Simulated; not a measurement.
**CdTe: a surface, (110), 1 layers**

What do the surfaces of CdTe (110), 1 layers cost, and how tightly do they hold an electron? The runs shown use PAW. Its runs: bulk cell relaxed (PAW); bulk in the slab's orientation (PAW); the reference run (PAW); vacuum of 7 Å (PAW).

Computed with an electronic-structure code (DFT, PBE, PAW with the program's default frozen-core files, scalar-relativistic, unless a step's input says otherwise).

**Experimental background.**

**Q: What is the structure, and how large is the cell?**

A: The phase is cubic zinc blende, space group $F\bar{4}3m$, and the compiled cell edge at room temperature is $a = 6.4805 \pm 0.0004$ Å [1]. A static, zero-kelvin cell should be smaller by several thousandths of an ångström, because thermal expansion and zero-point motion both enlarge the measured one; that is well beyond the quoted uncertainty. In a nanocrystalline quantum-dot film on ZMO/CdS, annealed at low temperature, electron microscopy gives a (111) spacing of about $0.369$ nm [13]. This is a little over 1% below the spacing implied by the bulk cell, and is a doubtful guide to the ideal crystal.

**Q: What are the band gap and the nearby optical energies?**

A: The compiled gap is $1.606$ eV at 2 K [3], and the free-exciton binding energy is $10$ meV [6]. An exciton line therefore lies below the gap by that amount. Spin-orbit splitting raises the valence-band top, so a calculation without it should give a gap larger by about $0.3$ eV, other things being equal. Zero-point motion lowers the measured gap further. The $E_1$ transition is put at $3.44$ eV at 77 K and $3.28$ eV at room temperature [5], a fall of $0.16$ eV on warming.

**Q: What are the zone-centre phonons and the dielectric constants?**

A: Compiled room-temperature Raman values are $140$ cm$^{-1}$ for the TO mode and $169$ cm$^{-1}$ for the LO mode [2]. A second compilation has $140$ and $170$ cm$^{-1}$ [5], and infrared reflectivity also gives $140$ cm$^{-1}$ for TO [10]. The static relative permittivity is $10.2$ [4] and the high-frequency constant $7.2$ [7], both at room temperature. With the TO and LO frequencies above, they satisfy the Lyddane–Sachs–Teller relation to within a few per cent. Like the other figures from reference works, these suit a general comparison better than a fine test.

**Q: How stiff is the crystal, and how do its bands respond to shear?**

A: The compiled elastic constants are $C_{11} = 53.3$, $C_{12} = 36.5$ and $C_{44} = 20.4$ GPa [9]. The first two imply a bulk modulus of about $42$ GPa, as also tabulated [8]. For the valence-band shear deformation potential $b$, one paper quotes two earlier experimental results, $-1.05 \pm 0.01$ eV and $1.24$ eV, the second printed without a minus sign [12]. Their magnitudes differ by roughly $0.2$ eV. The same paper describes its own result as close to the first [12].

**Q: What happens under pressure?**

A: In a Bridgman-grown n-type single crystal compressed at room temperature, resistivity, carrier density and mobility change abruptly at about $4$ GPa [11]. The authors assign this to the transition to the rock-salt phase and find it in agreement with X-ray diffraction [11]. An onset seen on compression can lie above the equilibrium pressure that calculated enthalpies give.

Sources

[1] a printed reference work, on crystal structures and unit cells of minerals
[2] a printed reference work, on zone-centre phonons in semiconductors and insulators
[3] a printed reference work, on properties of compound semiconductors and elemental semiconductors
[4] a printed reference work, on semiconductor lattice properties for microwave transistors
[5] a printed reference work, on Raman scattering in narrow gap semiconductors
[6] a printed reference work, on luminescence-related properties of II-VI compound semiconductors
[7] a printed reference work, on mercury cadmium telluride alloy properties for infrared detectors
[8] a printed reference work, on semiconductor families for infrared photodetectors
[9] a printed reference work, on elastic constants of cubic semiconductor crystals
[10] a printed reference work, on infrared lattice optical properties of polar semiconductors
[11] "Hall-effect and resistivity measurements in CdTe and ZnTe at high pressure: Electronic structure of impurities in the zincblende phase and the semi-metallic or metallic character of the high-pressure phases" (2010, arXiv:1009.4304)
[12] "Angle-resolved optically detected magnetic resonance as a tool for strain determination in nanostructures" (2021, arXiv:2106.06451)
[13] "Study on the Aqueous CdTe Quantum Dots Solar Device Deposited by Blade Coating on Magnesium Zinc Oxide Window Layer" (2022, doi:10.3390/nano12091523)

The runs below aren't set against these values.

## Step 1: The structure to begin with

Symmetry: F-43m, No. 216, cubic system. The conventional cell has a = 6.214 Å, b = 6.214 Å, c = 6.214 Å, α = 90.00°, β = 90.00°, γ = 90.00°. Cd (site symmetry -43m) is surrounded by 4 Te at 2.69 Å. Te (site symmetry -43m) is surrounded by 4 Cd at 2.69 Å.

As a file:

```
Cd Te
1.0
     0.00000    3.10723    3.10723
     3.10723    0.00000    3.10723
     3.10723    3.10723    0.00000
Cd Te
1 1
Direct
  0.00000 0.00000 0.00000
  0.25000 0.25000 0.25000
```

Atoms are numbered in the order of the input: Cd1, Te2.

## Step 2: Bulk cell relaxed, PAW

File input.yaml:

```yaml
crystal:
  lattice:
    - [0.0, 3.107232506, 3.107232506]
    - [3.107232506, 0.0, 3.107232506]
    - [3.107232506, 3.107232506, 0.0]
  atoms:
    - { symbol: Cd, position: [0.0, 0.0, 0.0] }
    - { symbol: Te, position: [0.25, 0.25, 0.25] }
kpoints:
  mp_grid: { grid: [9, 9, 9] }
scf:
  occupations: { method: fermi_dirac, width: 0.02 }
hamiltonian:
  xc: pbe
  pseudopotentials: { kind: paw }
output:
  forces: true
  stress: true
  write_density: true
  write_potential: true
  elf: true
  volumetric_format: npy
relax:
  f_tol: 0.005
  max_steps: 40
  cell: {}
```

The run is started by

```bash
$ dft run input.yaml --threads 1 --pin off --max-ram 3584MiB --backend cpu --events-out ev --progress --plain --runs-dir out
```

The program printed:

```text
Engine: dft
Pseudopotentials: kind: paw
Pseudopotential: Cd, paw, valence charge 20, recommended cutoff 420 eV (normal)
Pseudopotential: Te, paw, valence charge 16, recommended cutoff 420 eV (normal)
Functional definition: PBE
  parameter kappa = 0.804
  parameter beta = 0.06672455060314922
  exchange = pbe_x(kappa = kappa, mu = beta*pi^2/3)
  correlation = pbe_c(beta = beta)
Crystal: 2 atoms, lattice volume = 60.000 Å³
Basis set: ecut = 420 eV, 1211 PW (Γ), exchange–correlation on 60×60×60 points (8 copies of the dense FFT grid, shifted against one another)
Bands: 22, of which v1, the nominal top of the filled ones, is band 18 counted from 1 (17 counted from 0)
Symmetry: 24 space group operations
Space group: F-43m (ITA 216), of the structure as read, at distance tolerance 3.9e-5 Å
k-points: 35 of 729 (time reversal used)
Non-local potential: Cd, projectors of the file, l = 0: 3, l = 1: 2, l = 2: 2, l = 3: 1
Non-local potential: Te, projectors of the file, l = 0: 2, l = 1: 2, l = 2: 2, l = 3: 2
PAW form: soft (Blöchl's): semilocal exchange-correlation on the pseudo side does not see the compensation charge
PAW one-centre angular grid: Cd, 590 points (default); XC on 64 Gauss nodes
PAW one-centre angular grid: Te, 590 points (default); XC on 64 Gauss nodes
Initial density: superposition of atomic densities (neutral atoms: chi_scale 0, normalization atom), corrected by the library's trained network
Initial wavefunctions: pseudopotential atomic-orbital guess
Functional: x = pbe(κ = 0.804, μ = 0.2195149727645171), c = pbe(β = 0.06672455060314922)
SCF iter   1: F=—  HF=-15235.001568 eV  |F-HF|=—  |Δ(HF+E_count)|=         —  Δρ=1.25e-3  dr2=1.93e-3  ethr=1.77e-3  ⟨swp⟩=6.2  Hψ=3702  notcnv=0
preconditioner: auto → none  [insulator: Δε(μ)=1.150 eV  Ē_g=11.979 eV  σ=0.020 eV  W_gap=1.00  n_scr=14 (ndim 8)  ℏωp=20.3 eV  f_vac=0.153  D(μ)=0.00/eV (n_scr^D=0)  ε∞_Penn≈3.9]
SCF iter   2: F=—  HF=-15235.001044 eV  |F-HF|=—  |Δ(HF+E_count)|=   5.24e-4  Δρ=5.23e-4  dr2=1.59e-4  ethr=5.36e-6  ⟨swp⟩=2.2  Hψ=1520  notcnv=0
SCF iter   3: F=—  HF=-15235.001061 eV  |F-HF|=—  |Δ(HF+E_count)|=   1.68e-5  Δρ=1.90e-4  dr2=2.09e-5  ethr=4.42e-7  ⟨swp⟩=2.2  Hψ=1372  notcnv=0
SCF iter   4: F=—  HF=-15235.001074 eV  |F-HF|=—  |Δ(HF+E_count)|=   1.28e-5  Δρ=6.29e-5  dr2=1.87e-6  ethr=5.82e-8  ⟨swp⟩=2.0  Hψ=1077  notcnv=0
iter 5 did not close the SCF: its close was put off for the readings that it lacked (scf_convergence_deferred on its scf_iter line)
SCF iter   5: F=-15235.001079 eV  HF=-15235.001079 eV  |F-HF|=1.88e-7  |Δ(HF+E_count)|=   5.27e-6  Δρ=1.24e-5  dr2=5.99e-8  ethr=5.19e-9  ⟨swp⟩=2.0  Hψ=1085  notcnv=0
SCF iter   6: F=-15235.001079 eV  HF=-15235.001079 eV  |F-HF|=1.18e-9  |Δ(HF+E_count)|=   2.28e-7  Δρ=1.51e-6  dr2=7.91e-10  ethr=1.66e-10  ⟨swp⟩=6.9  Hψ=4687  notcnv=0
SCF 1 converged in 6 iterations: F = -15235.001079 eV  dr2 = 7.91e-10
relax step   1: F+E_penalty+E_count = -15235.00107916 eV  Δ(F+E_penalty+E_count) = +0.000e0 eV  max|allowed force component| = 8.674e-17 eV/Å  Δτ_max = 0.0000 Å  P = +10.409 GPa  Ω = 60.000 Å³  (6 SCF iters, dr2 threshold 1.00e-7 eV, accepted)
Crystal: 2 atoms, lattice volume = 69.210 Å³
Basis set: ecut = 420 eV, 1363 PW (Γ), exchange–correlation on 60×60×60 points (8 copies of the dense FFT grid, shifted against one another)
Initial density: handed on by an earlier stage of this run
Initial wavefunctions: those handed on with the density
iter 1 solved again at ethr=1.71e-5 eV; its pass at ethr=3.10e-3 eV (dr2=6.16e-3 eV) is discarded
SCF iter   1: F=—  HF=-15235.319277 eV  |F-HF|=—  |Δ(HF+E_count)|=         —  Δρ=3.14e-3  dr2=6.32e-3  ethr=1.71e-5  ⟨swp⟩=2.0  Hψ=5161  notcnv=0
preconditioner: auto → none  [insulator: Δε(μ)=0.746 eV  Ē_g=11.357 eV  σ=0.020 eV  W_gap=1.00  n_scr=14 (ndim 8)  ℏωp=18.9 eV  f_vac=0.206  D(μ)=0.00/eV (n_scr^D=0)  ε∞_Penn≈3.8]
SCF iter   2: F=—  HF=-15235.319450 eV  |F-HF|=—  |Δ(HF+E_count)|=   1.73e-4  Δρ=1.15e-3  dr2=1.13e-3  ethr=1.71e-5  ⟨swp⟩=2.0  Hψ=1190  notcnv=0
SCF iter   3: F=—  HF=-15235.319936 eV  |F-HF|=—  |Δ(HF+E_count)|=   4.86e-4  Δρ=7.02e-4  dr2=2.97e-4  ethr=3.15e-6  ⟨swp⟩=2.0  Hψ=1225  notcnv=0
SCF iter   4: F=—  HF=-15235.319893 eV  |F-HF|=—  |Δ(HF+E_count)|=   4.26e-5  Δρ=1.14e-4  dr2=7.52e-6  ethr=8.26e-7  ⟨swp⟩=2.0  Hψ=1362  notcnv=0
SCF iter   5: F=—  HF=-15235.319903 eV  |F-HF|=—  |Δ(HF+E_count)|=   9.91e-6  Δρ=3.68e-5  dr2=7.68e-7  ethr=2.09e-8  ⟨swp⟩=2.1  Hψ=1078  notcnv=0
SCF iter   6: F=-15235.319905 eV  HF=-15235.319905 eV  |F-HF|=4.33e-8  |Δ(HF+E_count)|=   1.58e-6  Δρ=3.93e-6  dr2=1.18e-8  ethr=5.56e-10  ⟨swp⟩=9.5  Hψ=4807  notcnv=0
SCF 2 converged in 6 iterations: F = -15235.319905 eV  dr2 = 1.18e-8
relax step   2: F+E_penalty+E_count = -15235.31990470 eV  Δ(F+E_penalty+E_count) = -3.188e-1 eV  max|allowed force component| = 4.221e-17 eV/Å  Δτ_max = 0.0000 Å  P = +1.820 GPa  Ω = 69.210 Å³  energy of the carried Pulay correction = -2.154e-3 eV  (6 SCF iters, dr2 threshold 2.00e-7 eV, accepted)
Crystal: 2 atoms, lattice volume = 71.533 Å³
Basis set: ecut = 420 eV, 1411 PW (Γ), exchange–correlation on 60×60×60 points (8 copies of the dense FFT grid, shifted against one another)
iter 1 solved again at ethr=6.19e-7 eV; its pass at ethr=3.10e-3 eV (dr2=2.23e-4 eV) is discarded
SCF iter   1: F=—  HF=-15235.335783 eV  |F-HF|=—  |Δ(HF+E_count)|=         —  Δρ=5.94e-4  dr2=2.65e-4  ethr=6.19e-7  ⟨swp⟩=2.3  Hψ=5098  notcnv=0
preconditioner: auto → none  [insulator: Δε(μ)=0.630 eV  Ē_g=11.202 eV  σ=0.020 eV  W_gap=1.00  n_scr=14 (ndim 8)  ℏωp=18.6 eV  f_vac=0.207  D(μ)=0.00/eV (n_scr^D=0)  ε∞_Penn≈3.8]
SCF iter   2: F=—  HF=-15235.335797 eV  |F-HF|=—  |Δ(HF+E_count)|=   1.38e-5  Δρ=2.49e-4  dr2=5.12e-5  ethr=6.19e-7  ⟨swp⟩=1.9  Hψ=848  notcnv=0
SCF iter   3: F=—  HF=-15235.335795 eV  |F-HF|=—  |Δ(HF+E_count)|=   1.86e-6  Δρ=5.88e-5  dr2=3.78e-6  ethr=1.42e-7  ⟨swp⟩=2.0  Hψ=1085  notcnv=0
SCF iter   4: F=—  HF=-15235.335794 eV  |F-HF|=—  |Δ(HF+E_count)|=   4.30e-7  Δρ=1.80e-5  dr2=2.24e-7  ethr=1.05e-8  ⟨swp⟩=2.0  Hψ=1260  notcnv=0
SCF iter   5: F=-15235.335795 eV  HF=-15235.335795 eV  |F-HF|=3.33e-8  |Δ(HF+E_count)|=   1.50e-7  Δρ=1.02e-5  dr2=6.39e-8  ethr=5.56e-10  ⟨swp⟩=9.0  Hψ=4821  notcnv=0
SCF 3 converged in 5 iterations: F = -15235.335795 eV  dr2 = 6.39e-8
relax step   3: F+E_penalty+E_count = -15235.33579460 eV  Δ(F+E_penalty+E_count) = -1.589e-2 eV  max|allowed force component| = 2.891e-17 eV/Å  Δτ_max = 0.0000 Å  P = +0.474 GPa  Ω = 71.533 Å³  energy of the carried Pulay correction = -2.624e-3 eV  (5 SCF iters, dr2 threshold 2.00e-7 eV, accepted)
Crystal: 2 atoms, lattice volume = 72.390 Å³
iter 1 solved again at ethr=8.45e-8 eV; its pass at ethr=3.10e-3 eV (dr2=3.04e-5 eV) is discarded
SCF iter   1: F=—  HF=-15235.336978 eV  |F-HF|=—  |Δ(HF+E_count)|=         —  Δρ=2.01e-4  dr2=3.33e-5  ethr=8.45e-8  ⟨swp⟩=3.3  Hψ=4937  notcnv=0
preconditioner: auto → none  [insulator: Δε(μ)=0.591 eV  Ē_g=11.155 eV  σ=0.020 eV  W_gap=1.00  n_scr=14 (ndim 8)  ℏωp=18.5 eV  f_vac=0.207  D(μ)=0.00/eV (n_scr^D=0)  ε∞_Penn≈3.8]
SCF iter   2: F=—  HF=-15235.336973 eV  |F-HF|=—  |Δ(HF+E_count)|=   4.35e-6  Δρ=9.27e-5  dr2=6.77e-6  ethr=8.45e-8  ⟨swp⟩=1.9  Hψ=823  notcnv=0
SCF iter   3: F=—  HF=-15235.336975 eV  |F-HF|=—  |Δ(HF+E_count)|=   2.29e-6  Δρ=3.28e-5  dr2=1.24e-6  ethr=1.88e-8  ⟨swp⟩=2.0  Hψ=1085  notcnv=0
SCF iter   4: F=-15235.336975 eV  HF=-15235.336975 eV  |F-HF|=4.60e-10  |Δ(HF+E_count)|=   3.11e-7  Δρ=9.09e-6  dr2=5.47e-8  ethr=5.56e-10  ⟨swp⟩=7.0  Hψ=5230  notcnv=0
SCF 4 converged in 4 iterations: F = -15235.336975 eV  dr2 = 5.47e-8
relax step   4: F+E_penalty+E_count = -15235.33697516 eV  Δ(F+E_penalty+E_count) = -1.181e-3 eV  max|allowed force component| = 5.753e-17 eV/Å  Δτ_max = 0.0000 Å  P = +0.034 GPa  Ω = 72.390 Å³  energy of the carried Pulay correction = -2.791e-3 eV  (4 SCF iters, dr2 threshold 2.00e-7 eV, accepted)
Basis set: ecut = 420 eV, 1411 PW (Γ), exchange–correlation on 64×64×64 points (8 copies of the dense FFT grid, shifted against one another)
Initial wavefunctions: pseudopotential atomic-orbital guess (no wavefunctions were taken with the density)
iter 1 solved again at ethr=1.17e-7 eV; its pass at ethr=3.10e-3 eV (dr2=4.21e-5 eV) is discarded
SCF iter   1: F=—  HF=-15235.337067 eV  |F-HF|=—  |Δ(HF+E_count)|=         —  Δρ=3.89e-4  dr2=7.15e-6  ethr=1.17e-7  ⟨swp⟩=3.9  Hψ=5749  notcnv=0
preconditioner: auto → none  [insulator: Δε(μ)=0.590 eV  Ē_g=11.156 eV  σ=0.020 eV  W_gap=1.00  n_scr=14 (ndim 8)  ℏωp=18.5 eV  f_vac=0.205  D(μ)=0.00/eV (n_scr^D=0)  ε∞_Penn≈3.8]
SCF iter   2: F=—  HF=-15235.338665 eV  |F-HF|=—  |Δ(HF+E_count)|=   1.60e-3  Δρ=1.91e-4  dr2=1.61e-6  ethr=1.99e-8  ⟨swp⟩=3.0  Hψ=1449  notcnv=0
SCF iter   3: F=—  HF=-15235.339199 eV  |F-HF|=—  |Δ(HF+E_count)|=   5.33e-4  Δρ=3.23e-5  dr2=2.30e-7  ethr=4.47e-9  ⟨swp⟩=2.0  Hψ=1085  notcnv=0
SCF iter   4: F=—  HF=-15235.339209 eV  |F-HF|=—  |Δ(HF+E_count)|=   1.00e-5  Δρ=9.97e-6  dr2=2.42e-8  ethr=6.38e-10  ⟨swp⟩=2.0  Hψ=1367  notcnv=0
SCF iter   5: F=—  HF=-15235.339210 eV  |F-HF|=—  |Δ(HF+E_count)|=   9.73e-7  Δρ=2.15e-6  dr2=7.74e-10  ethr=6.71e-11  ⟨swp⟩=2.0  Hψ=1082  notcnv=0
SCF iter   6: F=—  HF=-15235.339210 eV  |F-HF|=—  |Δ(HF+E_count)|=   4.49e-8  Δρ=3.48e-7  dr2=5.10e-11  ethr=2.15e-12  ⟨swp⟩=2.7  Hψ=1372  notcnv=0
SCF iter   7: F=-15235.339210 eV  HF=-15235.339210 eV  |F-HF|=1.82e-11  |Δ(HF+E_count)|=   1.01e-9  Δρ=4.81e-8  dr2=1.15e-12  ethr=1.00e-12  ⟨swp⟩=6.7  Hψ=3453  notcnv=0
SCF 5 converged in 7 iterations: F = -15235.339210 eV  dr2 = 1.15e-12
relax step   5: F+E_penalty+E_count = -15235.33920982 eV  Δ(F+E_penalty+E_count) = -2.235e-3 eV  max|allowed force component| = 4.192e-17 eV/Å  Δτ_max = 0.0000 Å  P = +0.040 GPa  Ω = 72.390 Å³  stress off target by 4.01e-2 GPa  SCF on the basis re-selected at this cell (its energy is not comparable with the rows above)  (7 SCF iters)
basis re-selected at this cell: Δ(F+E_penalty+E_count) = -2.235e-3 eV, ΔP = +0.006 GPa vs the last step (what re-selecting the basis moved, of the pressure what is left beyond the Pulay correction that the steps carried, after the strain that the cell walked since its last selection, with what the two solves' SCF thresholds leave and, on support functions, any second-order correction that the steps lacked; it is no measure of the basis error at this ecutwfc). The dense FFT grid was sized anew with the basis: this SCF ran on 32×32×32 points, the steps before it on 30×30×30, so part of this shift can come from that change (see relax.cell in the input reference). This SCF's stress stands 4.01e-2 GPa from its target on what of the cell is left free (relax.cell.stress_tol is 5.00e-2 GPa) and its largest allowed force component is 4.19e-17 eV/Å (relax.f_tol is 5.00e-3 eV/Å): within both
SCF converged after 7 iterations
Free energy (F): -15235.339210 eV
Harris-Foulkes:  -15235.339210 eV  (|F-HF|=1.82e-11)
Internal energy: -15235.339210 eV  (E = F + TS)
E sigma→0 (E₀):  -15235.339210 eV
Fermi energy:    6.922095 eV
--- Per-component energies (eV) ---
  E_band       = -814.706207
  E_kinetic    = 684.572045
  E_local      = -5553.185298  (includes V_loc(G=0)·N_el)
  E_nonlocal   = -276.748226
  E_hartree    = 2788.272164
  E_xc         = -300.472935
  E_vxc        = -325.005298  (∫ρ·V_xc dr)
  E_paw        = -8746.033404  (= ΣΔE_a)
  E_vpaw       = -920.883583  (= ΣTr[D̂ρ^β])
  E_aug_tail   = -0.000156  (compensation charges beyond the density's cutoff)
  E_ewald      = -3831.743400
  E_smearing   = -0.000000  (= −TS)
  E_closure    = -0.000000  (closes the sum)
  Σ components = -15235.339210   (vs F -15235.339210, Δ=0.00e0)
--- Forces (eV/Å), atoms counted from 1 ---
  atom   1  Cd     0.00000000    -0.00000000    -0.00000000
  atom   2  Te    -0.00000000     0.00000000     0.00000000
  max |Σ_I F_I| component: 6.42e-17 eV/Å
--- Stress (GPa, compression-positive) ---
        0.040112      -0.000000      -0.000000
        0.000000       0.040112       0.000000
       -0.000000       0.000000       0.040112
  P = ⅓ Tr σ = 0.0401 GPa (0.401 kbar)
--- Band table (eV; the first three rows and the last of 35) ---
  k-point 0: bands = ["-95.3632", "-56.4253", "-56.4253", "-56.4253", "-29.2767", "-29.2767", "-29.2767", "-29.2707", "-29.2707", "-4.2233", "-1.4680", "-1.4680", "-1.4680", "-1.2500", "-1.2500", "6.6162", "6.6162", "6.6162", "7.2050", "11.2696", "11.2696", "11.2696"]
  k-point 1: bands = ["-95.3632", "-56.4253", "-56.4253", "-56.4253", "-29.2767", "-29.2767", "-29.2767", "-29.2707", "-29.2707", "-4.1831", "-1.4606", "-1.4606", "-1.4346", "-1.2506", "-1.2506", "5.5946", "6.5196", "6.5196", "8.0062", "11.2072", "11.4268", "11.4268"]
  k-point 2: bands = ["-95.3632", "-56.4253", "-56.4253", "-56.4253", "-29.2767", "-29.2766", "-29.2766", "-29.2707", "-29.2707", "-4.0810", "-1.4430", "-1.4430", "-1.3272", "-1.2506", "-1.2506", "4.3453", "6.2987", "6.2987", "8.4760", "11.6376", "11.7264", "11.7264"]
  k-point 34: bands = ["-95.3631", "-56.4253", "-56.4253", "-56.4253", "-29.2767", "-29.2766", "-29.2763", "-29.2707", "-29.2705", "-3.7861", "-1.3692", "-1.3609", "-1.2755", "-1.2463", "-0.7834", "2.7424", "4.4685", "4.8618", "10.5159", "11.1832", "12.0887", "13.4087"]
--- Relaxed structure (4 steps of the walk, 4 accepted, 1 SCFs on fresh bases) ---
  F+E_penalty+E_count = -15235.33920982 eV   max|allowed force component| = 4.192e-17 eV/Å   (the final SCF, on the basis selected at the relaxed cell)
  cell:  # Å, volume = 72.3903 Å³
    - [2.5222091562833167e-33, 3.3078829572805213, 3.3078829572805213]
    - [3.3078829572805213, 4.9934645922376774e-33, 3.3078829572805213]
    - [3.3078829572805213, 3.3078829572805213, 6.7004142232577e-33]
  atoms:
    - { symbol: Cd, position: [-3.8480593416539437e-34, 9.168195075752683e-34, 8.186810814122821e-34] }
    - { symbol: Te, position: [0.25, 0.25, 0.25] }
```

Run time: 19 s. Hardware: 1 thread of AMD EPYC 7R43 (Zen 3), shared host; peak memory 0.44 GiB.

Step by step:

| step | energy from step 1 (eV/cell) | largest force component (eV/Å) | pressure (GPa) | volume (Å³) |
| --- | --- | --- | --- | --- |
| 1 | 0.0000 | 0.0000 | 10.41 | 60.00 |
| 2 | -0.3188 | 0.0000 | 1.82 | 69.21 |
| 3 | -0.3347 | 0.0000 | 0.47 | 71.53 |
| 4 | -0.3359 | 0.0000 | 0.03 | 72.39 |
| 5 | -0.3381 | 0.0000 | 0.04 | 72.39 |

Step 1 is the start. Step 5 repeats the geometry before on a plane-wave basis chosen anew for that cell, so the energy can jump there without any move; the table keeps such jumps.

| input's cell | before | after | change |
| --- | --- | --- | --- |
| a (Å) | 4.394 | 4.678 | +6.5 % |
| b (Å) | 4.394 | 4.678 | +6.5 % |
| c (Å) | 4.394 | 4.678 | +6.5 % |
| volume (Å³/atom) | 30.00 | 36.20 | +20.7 % |

Result: pressure 0.04 GPa; gap on the k mesh 0.59 eV (an odd mesh misses the zone boundary).

[end of part 1 of 2]
